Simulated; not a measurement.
# Y (001): surface energy and levels, part 2 of 2

The task, for Y: compute energy, relaxation and work function or band edges of the (001) face.

The steps go on from the part before.

**5. Relaxing the (001) slab**

Contents of input.yaml:

```yaml
crystal:
  lattice:
    - [3.5429382047, 0.0, 0.0]
    - [-1.7714691023, 3.0682744893, 0.0]
    - [0.0, 0.0, 26.0122849496]
  atoms:
    - { symbol: "Y", position: [0.3333333333, 0.6666666667, 0.2883253053] }
    - { symbol: "Y", position: [0.6666666667, 0.3333333333, 0.3941626527] }
    - { symbol: "Y", position: [0.3333333333, 0.6666666667, 0.5] }
    - { symbol: "Y", position: [0.6666666667, 0.3333333333, 0.6058373473] }
    - { symbol: "Y", position: [0.3333333333, 0.6666666667, 0.7116746947] }
basis:
  ecutwfc: 420
kpoints:
  mp_grid: { grid: [12, 12, 1] }
hamiltonian:
  xc: lda
scf:
  occupations: { method: gaussian, width: 0.1 }
output:
  forces: true
  eigenvalues: true
relax:
  adjacent_minimum: "off"
  f_tol: 0.02
  max_steps: 60
efield:
  axis: 3
  dipole_correction: true
```

The run is started by

```console
dft run input.yaml --threads 1 --pin off --max-ram 2560MiB --backend cpu --events-out ev --progress --plain --runs-dir out
```

The program printed:

```text
Warning: RAYON_NUM_THREADS=1 ignored (pool sized by the plan → 1); use --threads N
Engine: dft, aarch64-unknown-linux-gnu
Pseudopotentials: kind: paw
Pseudopotential: Y, paw, valence charge 11, recommended cutoff 420 eV (normal), Y.paw
Functional definition: SPW92
  exchange = slater_x
  correlation = pw_c
Crystal: 5 atoms, lattice volume = 282.772 Å³
Basis set: ecut = 420 eV, 5469 PW (Γ)
Bands: 33, of which v1, the nominal top of the filled ones, is band 28 counted from 1 (27 counted from 0)
Symmetry: 6 space group operations
k-points: 19 of 144 (time reversal used)
Non-local potential: Y, projectors of the file, l = 0: 3, l = 1: 2, l = 2: 2, l = 3: 1
PAW form: soft (Blöchl's): semilocal exchange-correlation on the pseudo side does not see the compensation charge
PAW frozen core: Y, regenerated for the run's functional, and the local potential with it (the file was generated under x = pbe(κ = 0.804, μ = 0.2195149727645171), c = pbe(β = 0.06672455060314922))
PAW one-centre angular grid: Y, 590 points (default); XC on 64 Gauss nodes
Initial density: superposition of atomic densities (neutral atoms: chi_scale 0, normalization atom), corrected by the library's trained network
Initial wavefunctions: pseudopotential atomic-orbital guess
Functional: x = slater, c = lda
SCF iter   1: F=—  HF=-18726.233256 eV  |F-HF|=—  |Δ(HF+E_count)|=         —  Δρ=4.50e-3  dr2=4.15e-2  ethr=1.77e-3  p=-0.000 e·Å  D=-1.29e-14 V/Å  ΔV_dip=0.00 eV  dr2_dipole=8.09e-7  V_vac-E_F(+/−)=3.39/3.38 eV  ⟨swp⟩=8.4  Hψ=3141  notcnv=0
efield: sawtooth ramp at fractional position 0.9500 (placed from the atoms, in the widest stretch of the axis that holds none; the zero of the levels goes with the place), width 0.1000; the density the first Hamiltonian is built on has a dipole p = -0.000 e·Å; the dipole correction subtracts the counter field D = -1.29e-14 V/Å, which shifts the + side's vacuum level by +0.00 eV against the − side's; the planar-averaged density in the ramp window peaks in size at 2.1e-4 e/Å³
preconditioner: auto → LDOS  [metal: Δε(μ)=0.015 eV  Ē_g=1.890 eV  σ=0.100 eV  W_gap=0.08  n_scr=34 (ndim 8)  ℏωp=8.6 eV  f_vac=0.397  D(μ)=12.86/eV (n_scr^D=124)  β→1.0]
SCF iter   2: F=—  HF=-18726.229020 eV  |F-HF|=—  |Δ(HF+E_count)|=   4.24e-3  Δρ=1.15e-3  dr2=8.06e-3  ethr=7.55e-5  p=-0.000 e·Å  D=-7.90e-6 V/Å  ΔV_dip=0.00 eV  dr2_dipole=1.48e-6  V_vac-E_F(+/−)=3.51/3.51 eV  ⟨swp⟩=2.5  Hψ=1323  notcnv=0
SCF iter   3: F=—  HF=-18726.229206 eV  |F-HF|=—  |Δ(HF+E_count)|=   1.86e-4  Δρ=4.74e-4  dr2=1.33e-3  ethr=1.47e-5  p=0.000 e·Å  D=1.01e-6 V/Å  ΔV_dip=-0.00 eV  dr2_dipole=4.42e-8  V_vac-E_F(+/−)=3.50/3.50 eV  ⟨swp⟩=2.2  Hψ=1048  notcnv=0
SCF iter   4: F=—  HF=-18726.229112 eV  |F-HF|=—  |Δ(HF+E_count)|=   9.36e-5  Δρ=2.14e-4  dr2=4.57e-4  ethr=2.42e-6  p=-0.000 e·Å  D=-1.49e-6 V/Å  ΔV_dip=0.00 eV  dr2_dipole=4.49e-9  V_vac-E_F(+/−)=3.50/3.50 eV  ⟨swp⟩=2.0  Hψ=1052  notcnv=0
SCF iter   5: F=—  HF=-18726.229090 eV  |F-HF|=—  |Δ(HF+E_count)|=   2.23e-5  Δρ=7.67e-5  dr2=1.15e-4  ethr=8.32e-7  p=-0.000 e·Å  D=-6.17e-7 V/Å  ΔV_dip=0.00 eV  dr2_dipole=1.50e-10  V_vac-E_F(+/−)=3.49/3.49 eV  ⟨swp⟩=1.7  Hψ=765  notcnv=0
SCF iter   6: F=—  HF=-18726.229091 eV  |F-HF|=—  |Δ(HF+E_count)|=   8.57e-7  Δρ=2.19e-5  dr2=1.02e-5  ethr=2.09e-7  p=-0.000 e·Å  D=-2.42e-7 V/Å  ΔV_dip=0.00 eV  dr2_dipole=3.16e-10  V_vac-E_F(+/−)=3.49/3.49 eV  ⟨swp⟩=1.5  Hψ=639  notcnv=0
iter 7 did not close the SCF: its close was put off until two iterations running show no level that it waits for move by more than its bar (scf_convergence_deferred on its scf_iter line)
SCF iter   7: F=-18726.229091 eV  HF=-18726.229092 eV  |F-HF|=9.00e-7  |Δ(HF+E_count)|=   8.39e-7  Δρ=7.01e-6  dr2=1.10e-6  ethr=1.82e-8  p=-0.000 e·Å  D=-1.12e-9 V/Å  ΔV_dip=0.00 eV  dr2_dipole=4.97e-10  V_vac-E_F(+/−)=3.49/3.49 eV  ⟨swp⟩=7.6  Hψ=2311  notcnv=0
iter 8 did not close the SCF: its close was put off until two iterations running show no level that it waits for move by more than its bar (scf_convergence_deferred on its scf_iter line)
SCF iter   8: F=-18726.229092 eV  HF=-18726.229092 eV  |F-HF|=1.06e-10  |Δ(HF+E_count)|=   1.83e-8  Δρ=2.24e-6  dr2=2.87e-8  ethr=2.01e-9  p=-0.000 e·Å  D=-8.94e-8 V/Å  ΔV_dip=0.00 eV  dr2_dipole=1.00e-12  V_vac-E_F(+/−)=3.49/3.49 eV  ⟨swp⟩=2.0  Hψ=1421  notcnv=0
SCF iter   9: F=-18726.229092 eV  HF=-18726.229092 eV  |F-HF|=2.35e-9  |Δ(HF+E_count)|=   1.26e-8  Δρ=8.20e-7  dr2=4.65e-9  ethr=5.22e-11  p=0.000 e·Å  D=2.21e-8 V/Å  ΔV_dip=-0.00 eV  dr2_dipole=9.04e-12  V_vac-E_F(+/−)=3.49/3.49 eV  ⟨swp⟩=1.0  Hψ=1431  notcnv=0
WARN: efield: at this solve's end the planar-averaged density reaches 1.54e-5 e/Å³ inside the ramp window [0.9116, 0.0884] (bound 1e-5 e/Å³); the window's nearer edge stands 5.20 Å from this solve's nearest atom along the axis. Its work functions, free energy, forces, stress, dipole, levels and responses can be off, and this figure does not tell by how much. A short vacuum, a low `basis.ecutwfc` or `basis.ecutrho_ratio` and negative occupations (`scf.occupations.method`) can put density there. See the manual's quickstart, § The vacuum guard
SCF 1 converged in 9 iterations: F = -18726.229092 eV  dr2 = 4.65e-9
relax step   1: F+E_penalty+E_count = -18726.22909187 eV  Δ(F+E_penalty+E_count) = +0.000e0 eV  max|allowed force component| = 2.108e-1 eV/Å  Δτ_max = 0.0000 Å  (9 SCF iters, dr2 threshold 1.00e-5 eV, accepted)
Initial density: handed on by an earlier stage of this run
Initial wavefunctions: those handed on with the density
iter 1 solved again at ethr=2.13e-3 eV; its pass at ethr=3.10e-3 eV (dr2=1.17e0 eV) is discarded
SCF iter   1: F=—  HF=-18726.289641 eV  |F-HF|=—  |Δ(HF+E_count)|=         —  Δρ=5.13e-3  dr2=1.19e0  ethr=2.13e-3  p=0.000 e·Å  D=2.21e-8 V/Å  ΔV_dip=-0.00 eV  dr2_dipole=1.18e-9  V_vac-E_F(+/−)=3.51/3.51 eV  ⟨swp⟩=1.0  Hψ=1831  notcnv=0  defer=6
efield: sawtooth ramp at fractional position 0.9500 (handed on by an earlier solve), width 0.1000; the density the first Hamiltonian is built on has a dipole p = 0.000 e·Å; the dipole correction subtracts the counter field D = 2.21e-8 V/Å, which shifts the + side's vacuum level by -0.00 eV against the − side's; the planar-averaged density in the ramp window peaks in size at 1.5e-5 e/Å³
preconditioner: auto → LDOS  [metal: Δε(μ)=0.031 eV  Ē_g=1.930 eV  σ=0.100 eV  W_gap=0.17  n_scr=34 (ndim 8)  ℏωp=8.6 eV  f_vac=0.406  D(μ)=9.71/eV (n_scr^D=86)  β→1.0]
SCF iter   2: F=—  HF=-18726.249171 eV  |F-HF|=—  |Δ(HF+E_count)|=   4.05e-2  Δρ=2.45e-3  dr2=1.03e-1  ethr=2.13e-3  p=-0.000 e·Å  D=-4.19e-6 V/Å  ΔV_dip=0.00 eV  dr2_dipole=5.57e-11  V_vac-E_F(+/−)=3.47/3.47 eV  ⟨swp⟩=1.4  Hψ=639  notcnv=0  defer=6
SCF iter   3: F=—  HF=-18726.242217 eV  |F-HF|=—  |Δ(HF+E_count)|=   6.95e-3  Δρ=7.91e-4  dr2=1.38e-2  ethr=1.88e-4  p=-0.000 e·Å  D=-3.35e-6 V/Å  ΔV_dip=0.00 eV  dr2_dipole=1.34e-9  V_vac-E_F(+/−)=3.49/3.49 eV  ⟨swp⟩=2.2  Hψ=889  notcnv=0  defer=6
SCF iter   4: F=—  HF=-18726.241601 eV  |F-HF|=—  |Δ(HF+E_count)|=   6.17e-4  Δρ=2.59e-4  dr2=8.97e-4  ethr=2.50e-5  p=-0.000 e·Å  D=-2.39e-6 V/Å  ΔV_dip=0.00 eV  dr2_dipole=1.77e-10  V_vac-E_F(+/−)=3.49/3.49 eV  ⟨swp⟩=1.0  Hψ=629  notcnv=0  defer=6
SCF iter   5: F=—  HF=-18726.241652 eV  |F-HF|=—  |Δ(HF+E_count)|=   5.12e-5  Δρ=8.44e-5  dr2=1.20e-4  ethr=1.63e-6  p=-0.000 e·Å  D=-1.45e-6 V/Å  ΔV_dip=0.00 eV  dr2_dipole=6.17e-11  V_vac-E_F(+/−)=3.48/3.48 eV  ⟨swp⟩=1.9  Hψ=730  notcnv=0  defer=6
SCF iter   6: F=—  HF=-18726.241651 eV  |F-HF|=—  |Δ(HF+E_count)|=   1.23e-6  Δρ=3.67e-5  dr2=1.26e-5  ethr=2.18e-7  p=-0.000 e·Å  D=-7.58e-7 V/Å  ΔV_dip=0.00 eV  dr2_dipole=3.50e-12  V_vac-E_F(+/−)=3.48/3.48 eV  ⟨swp⟩=1.5  Hψ=633  notcnv=0  defer=6
SCF iter   7: F=-18726.241647 eV  HF=-18726.241650 eV  |F-HF|=2.31e-6  |Δ(HF+E_count)|=   8.57e-7  Δρ=1.21e-5  dr2=2.69e-6  ethr=5.05e-9  p=-0.000 e·Å  D=-4.18e-7 V/Å  ΔV_dip=0.00 eV  dr2_dipole=1.72e-13  V_vac-E_F(+/−)=3.48/3.48 eV  ⟨swp⟩=10.3  Hψ=3139  notcnv=0
WARN: efield: at this solve's end the planar-averaged density reaches 1.42e-5 e/Å³ inside the ramp window [0.9116, 0.0884] (bound 1e-5 e/Å³); the window's nearer edge stands 5.24 Å from this solve's nearest atom along the axis. Its work functions, free energy, forces, stress, dipole, levels and responses can be off, and this figure does not tell by how much. A short vacuum, a low `basis.ecutwfc` or `basis.ecutrho_ratio` and negative occupations (`scf.occupations.method`) can put density there. See the manual's quickstart, § The vacuum guard
SCF 2 converged in 7 iterations: F = -18726.241647 eV  dr2 = 2.69e-6
relax step   2: F+E_penalty+E_count = -18726.24164742 eV  Δ(F+E_penalty+E_count) = -1.256e-2 eV  max|allowed force component| = 4.940e-2 eV/Å  Δτ_max = 0.0428 Å  (7 SCF iters, dr2 threshold 2.78e-6 eV, accepted)
SCF iter   1: F=—  HF=-18726.244283 eV  |F-HF|=—  |Δ(HF+E_count)|=         —  Δρ=1.15e-3  dr2=1.03e-1  ethr=1.06e-3  p=-0.000 e·Å  D=-4.18e-7 V/Å  ΔV_dip=0.00 eV  dr2_dipole=2.39e-9  V_vac-E_F(+/−)=3.48/3.48 eV  ⟨swp⟩=2.0  Hψ=987  notcnv=0  defer=5
efield: sawtooth ramp at fractional position 0.9500 (handed on by an earlier solve), width 0.1000; the density the first Hamiltonian is built on has a dipole p = -0.000 e·Å; the dipole correction subtracts the counter field D = -4.18e-7 V/Å, which shifts the + side's vacuum level by +0.00 eV against the − side's; the planar-averaged density in the ramp window peaks in size at 1.4e-5 e/Å³
preconditioner: auto → LDOS  [metal: Δε(μ)=0.005 eV  Ē_g=1.910 eV  σ=0.100 eV  W_gap=0.03  n_scr=34 (ndim 8)  ℏωp=8.6 eV  f_vac=0.406  D(μ)=13.15/eV (n_scr^D=126)  β→1.0]
SCF iter   2: F=—  HF=-18726.242198 eV  |F-HF|=—  |Δ(HF+E_count)|=   2.09e-3  Δρ=3.67e-4  dr2=1.91e-3  ethr=1.88e-4  p=-0.000 e·Å  D=-4.22e-7 V/Å  ΔV_dip=0.00 eV  dr2_dipole=3.26e-11  V_vac-E_F(+/−)=3.48/3.48 eV  ⟨swp⟩=1.0  Hψ=779  notcnv=0  defer=5
SCF iter   3: F=—  HF=-18726.242205 eV  |F-HF|=—  |Δ(HF+E_count)|=   7.03e-6  Δρ=2.25e-4  dr2=1.26e-3  ethr=3.48e-6  p=-0.000 e·Å  D=-6.62e-7 V/Å  ΔV_dip=0.00 eV  dr2_dipole=3.12e-11  V_vac-E_F(+/−)=3.48/3.48 eV  ⟨swp⟩=2.1  Hψ=863  notcnv=0  defer=5
SCF iter   4: F=—  HF=-18726.242148 eV  |F-HF|=—  |Δ(HF+E_count)|=   5.73e-5  Δρ=6.42e-5  dr2=6.33e-5  ethr=2.29e-6  p=-0.000 e·Å  D=-2.11e-7 V/Å  ΔV_dip=0.00 eV  dr2_dipole=2.99e-11  V_vac-E_F(+/−)=3.48/3.48 eV  ⟨swp⟩=1.6  Hψ=695  notcnv=0  defer=5
SCF iter   5: F=—  HF=-18726.242215 eV  |F-HF|=—  |Δ(HF+E_count)|=   6.76e-5  Δρ=1.37e-5  dr2=1.49e-6  ethr=1.15e-7  p=-0.000 e·Å  D=-2.12e-7 V/Å  ΔV_dip=0.00 eV  dr2_dipole=9.67e-12  V_vac-E_F(+/−)=3.48/3.48 eV  ⟨swp⟩=2.0  Hψ=727  notcnv=0  defer=5
SCF iter   6: F=—  HF=-18726.242216 eV  |F-HF|=—  |Δ(HF+E_count)|=   2.94e-7  Δρ=5.35e-6  dr2=2.22e-7  ethr=1.82e-10  p=-0.000 e·Å  D=-4.62e-8 V/Å  ΔV_dip=0.00 eV  dr2_dipole=6.94e-13  V_vac-E_F(+/−)=3.48/3.48 eV  ⟨swp⟩=8.3  Hψ=2919  notcnv=0
SCF iter   7: F=-18726.242216 eV  HF=-18726.242216 eV  |F-HF|=7.03e-8  |Δ(HF+E_count)|=   8.49e-9  Δρ=2.20e-6  dr2=9.54e-8  ethr=1.82e-10  p=-0.000 e·Å  D=-6.89e-8 V/Å  ΔV_dip=0.00 eV  dr2_dipole=1.78e-12  V_vac-E_F(+/−)=3.49/3.49 eV  ⟨swp⟩=4.1  Hψ=2025  notcnv=0
WARN: efield: at this solve's end the planar-averaged density reaches 1.41e-5 e/Å³ inside the ramp window [0.9116, 0.0884] (bound 1e-5 e/Å³); the window's nearer edge stands 5.24 Å from this solve's nearest atom along the axis. Its work functions, free energy, forces, stress, dipole, levels and responses can be off, and this figure does not tell by how much. A short vacuum, a low `basis.ecutwfc` or `basis.ecutrho_ratio` and negative occupations (`scf.occupations.method`) can put density there. See the manual's quickstart, § The vacuum guard
SCF 3 converged in 7 iterations: F = -18726.242216 eV  dr2 = 9.54e-8
relax step   3: F+E_penalty+E_count = -18726.24221559 eV  Δ(F+E_penalty+E_count) = -5.682e-4 eV  max|allowed force component| = 2.333e-3 eV/Å  Δτ_max = 0.0128 Å  (7 SCF iters, accepted)
SCF converged after 7 iterations
Free energy (F): -18726.242216 eV
Harris-Foulkes:  -18726.242216 eV  (|F-HF|=7.03e-8)
Internal energy: -18726.178013 eV  (E = F + TS)
E sigma→0 (E₀):  -18726.210115 eV
Entropy (-TS):   -0.064202 eV (-12.840 meV/atom)
Fermi energy:    3.872696 eV
Dipole field:    D = 0.000001 V/Å  (p = 0.000002 e·Å, saw-weighted, corrected)
Work function:   Φ+ = 3.4863 eV   Φ− = 3.4865 eV
Levels:          The Fermi level and band energies are counted from a zero that moves with the ramp; work functions are not
Vacuum region:   at the solve's end the planar-averaged density reaches 1.41e-5 e/Å³ inside the ramp window [0.9116, 0.0884] (bound 1e-5 e/Å³)
--- Per-component energies (eV) ---
  E_band       = -902.322011
  E_kinetic    = 1529.191971
  E_local      = -28061.400575  (includes V_loc(G=0)·N_el)
  E_nonlocal   = 272.646267
  E_hartree    = 13315.586141
  E_xc         = -856.471964
  E_vxc        = -990.021789  (∫ρ·V_xc dr)
  E_paw        = -13622.429820  (= ΣΔE_a)
  E_vpaw       = -283.966934  (= ΣTr[D̂ρ^β])
  E_aug_tail   = 0.000007  (compensation charges beyond the density's cutoff)
  E_efield     = 0.000000  (sawtooth field / dipole correction)
  E_vefield    = 0.000000  (∫n·V_field dr)
  E_ewald      = 8695.052030
  E_core_change = 1.647929  (= ΣΔE_core)
  E_smearing   = -0.064202  (= −TS)
  E_closure    = -0.000000  (closes the sum)
  Σ components = -18726.242216   (vs F -18726.242216, Δ=0.00e0)
--- Forces (eV/Å), atoms counted from 1 ---
  atom   1  Y      0.00000000     0.00000000     0.00137131
  atom   2  Y     -0.00000000    -0.00000000    -0.00232216
  atom   3  Y      0.00000000     0.00000000    -0.00000548
  atom   4  Y     -0.00000000    -0.00000000     0.00233253
  atom   5  Y      0.00000000     0.00000000    -0.00137695
  max |Σ_I F_I| component: 7.65e-7 eV/Å
--- Band table (eV; the first three rows and the last of 19) ---
  k-point 0: bands = ["-38.8520", "-38.8520", "-38.4828", "-38.2363", "-38.2304", "-19.0572", "-19.0386", "-18.7140", "-18.6285", "-18.6285", "-18.6285", "-18.6285", "-18.3017", "-18.2977", "-18.2977", "-18.1288", "-18.0368", "-18.0368", "-18.0302", "-18.0302", "-0.6897", "-0.1622", "0.5230", "1.3472", "1.7881", "3.9988", "4.0383", "4.9468", "4.9596", "5.4542", "5.4542", "5.4563", "5.4563"]
  k-point 1: bands = ["-38.8485", "-38.8485", "-38.4790", "-38.2330", "-38.2274", "-19.0476", "-19.0315", "-18.7156", "-18.6660", "-18.6572", "-18.6366", "-18.6366", "-18.3590", "-18.3064", "-18.2711", "-18.1364", "-18.0629", "-18.0629", "-18.0445", "-18.0370", "-0.5298", "-0.0071", "0.6733", "1.4965", "1.9421", "4.0066", "4.0590", "4.7438", "4.7717", "5.2589", "5.2660", "5.3699", "5.4354"]
  k-point 2: bands = ["-38.8389", "-38.8389", "-38.4686", "-38.2238", "-38.2191", "-19.0221", "-19.0127", "-18.7741", "-18.7640", "-18.6798", "-18.6586", "-18.6585", "-18.4600", "-18.3301", "-18.2587", "-18.1763", "-18.1475", "-18.1136", "-18.0653", "-18.0556", "-0.0767", "0.4271", "1.0863", "1.8971", "2.3525", "3.9564", "4.0194", "4.3182", "4.4301", "4.7219", "4.8376", "5.1486", "5.2969"]
  k-point 18: bands = ["-38.7926", "-38.7926", "-38.4185", "-38.1796", "-38.1796", "-19.0022", "-18.9989", "-18.9782", "-18.9778", "-18.9224", "-18.9177", "-18.7016", "-18.6649", "-18.5888", "-18.3754", "-18.3503", "-18.3456", "-18.2658", "-18.2369", "-18.1999", "3.0713", "3.2057", "3.2570", "3.2914", "3.3913", "3.4588", "3.4928", "3.8381", "3.8839", "4.3009", "4.4306", "4.4632", "4.4722"]
--- Relaxed structure (3 steps of the walk, 3 accepted, 0 SCFs on fresh bases) ---
  F+E_penalty+E_count = -18726.24221559 eV   max|allowed force component| = 2.333e-3 eV/Å
  atoms:
    - { symbol: Y, position: [0.33333333333333326, 0.6666666666666665, 0.28990672443761045] }
    - { symbol: Y, position: [0.6666666666666665, 0.33333333333333326, 0.3930114881913951] }
    - { symbol: Y, position: [0.33333333333333326, 0.6666666666666665, 0.5000000231966003] }
    - { symbol: Y, position: [0.6666666666666665, 0.33333333333333326, 0.606988484516644] }
    - { symbol: Y, position: [0.33333333333333326, 0.6666666666666665, 0.7100932796577499] }
```

It took 48 s on 1 thread of Arm Neoverse V1, shared host; peak memory 0.44 GiB.

Step by step:

```csv
step,energy from step 1 (eV/cell),largest force component (eV/Å)
1,0.0000,0.2108
2,-0.0126,0.0494
3,-0.0131,0.0023
```

Step 1 is the start.

Read from this run: work function 3.49 eV.

Plane-averaged electrostatic potential energy of an electron across the slab, counted from the Fermi level:

(z (Å), V (eV)): (1.73, 3.49), (2.31, 3.49), (2.60, 3.49), (3.18, 3.48), (3.47, 3.48), (4.05, 3.45), (4.62, 3.37), (4.91, 3.27), (5.49, 2.77), (5.78, 2.23), (6.36, -0.20), (6.94, -7.89), (7.23, -12.28), (7.80, -12.50), (8.09, -8.19), (8.67, -0.16), (8.96, 0.30), (9.54, -5.51), (10.12, -13.21), (10.40, -12.83), (10.98, -4.31), (11.27, -0.63), (11.85, 0.00), (12.43, -7.76), (12.72, -12.18), (13.30, -12.18), (13.58, -7.76), (14.16, 0.00), (14.74, -0.63), (15.03, -4.31), (15.61, -12.83), (15.90, -13.21), (16.47, -5.51), (17.05, 0.30), (17.34, -0.16), (17.92, -8.19), (18.21, -12.50), (18.79, -12.28), (19.08, -7.89), (19.65, -0.20), (20.23, 2.23), (20.52, 2.77), (21.10, 3.27), (21.39, 3.37), (21.97, 3.45), (22.54, 3.48), (22.83, 3.48), (23.41, 3.49), (23.70, 3.49), (24.28, 3.49)

**6. What the (001) slab gives**

The surface energy is (E_slab − N·E_bulk) / 2A, with N = 5 atoms and A = 10.87 Å².

|  | as cut | relaxed |
| --- | --- | --- |
| surface energy, mean of both faces | 1.16 J/m² | 1.15 J/m² |
| work function | 3.49 eV | 3.49 eV |
| dipole along +c (e·Å/cell) | 0.000 | 0.000 |

Spacings of the planes, from the bottom up:

| plane | atoms | spacing to the next, as cut (Å) | relaxed (Å) | change (%) | rumpling (Å) |
| --- | --- | --- | --- | --- | --- |
| 1 | Y | 2.753 | 2.682 | -2.6 | 0.000 |
| 2 | Y | 2.753 | 2.783 | +1.1 | 0.000 |
| 3 | Y | 2.753 | 2.783 | +1.1 | 0.000 |
| 4 | Y | 2.753 | 2.682 | -2.6 | 0.000 |
| 5 | Y |  |  |  | 0.000 |

**7. Summary of results**

What follows sums up all 2 parts.

| quantity | value |
| --- | --- |
| surface energy, (001), cut with Y on top | 1.15 J/m² |
| work function, (001), cut with Y on top | 3.49 eV |

In words: The outermost spacing of (001) contracts by 2.6 %, and relaxation gains 0.010 J/m² a face. In some runs the vacuum holds more charge than the dipole correction wants, so vacuum levels can be off.
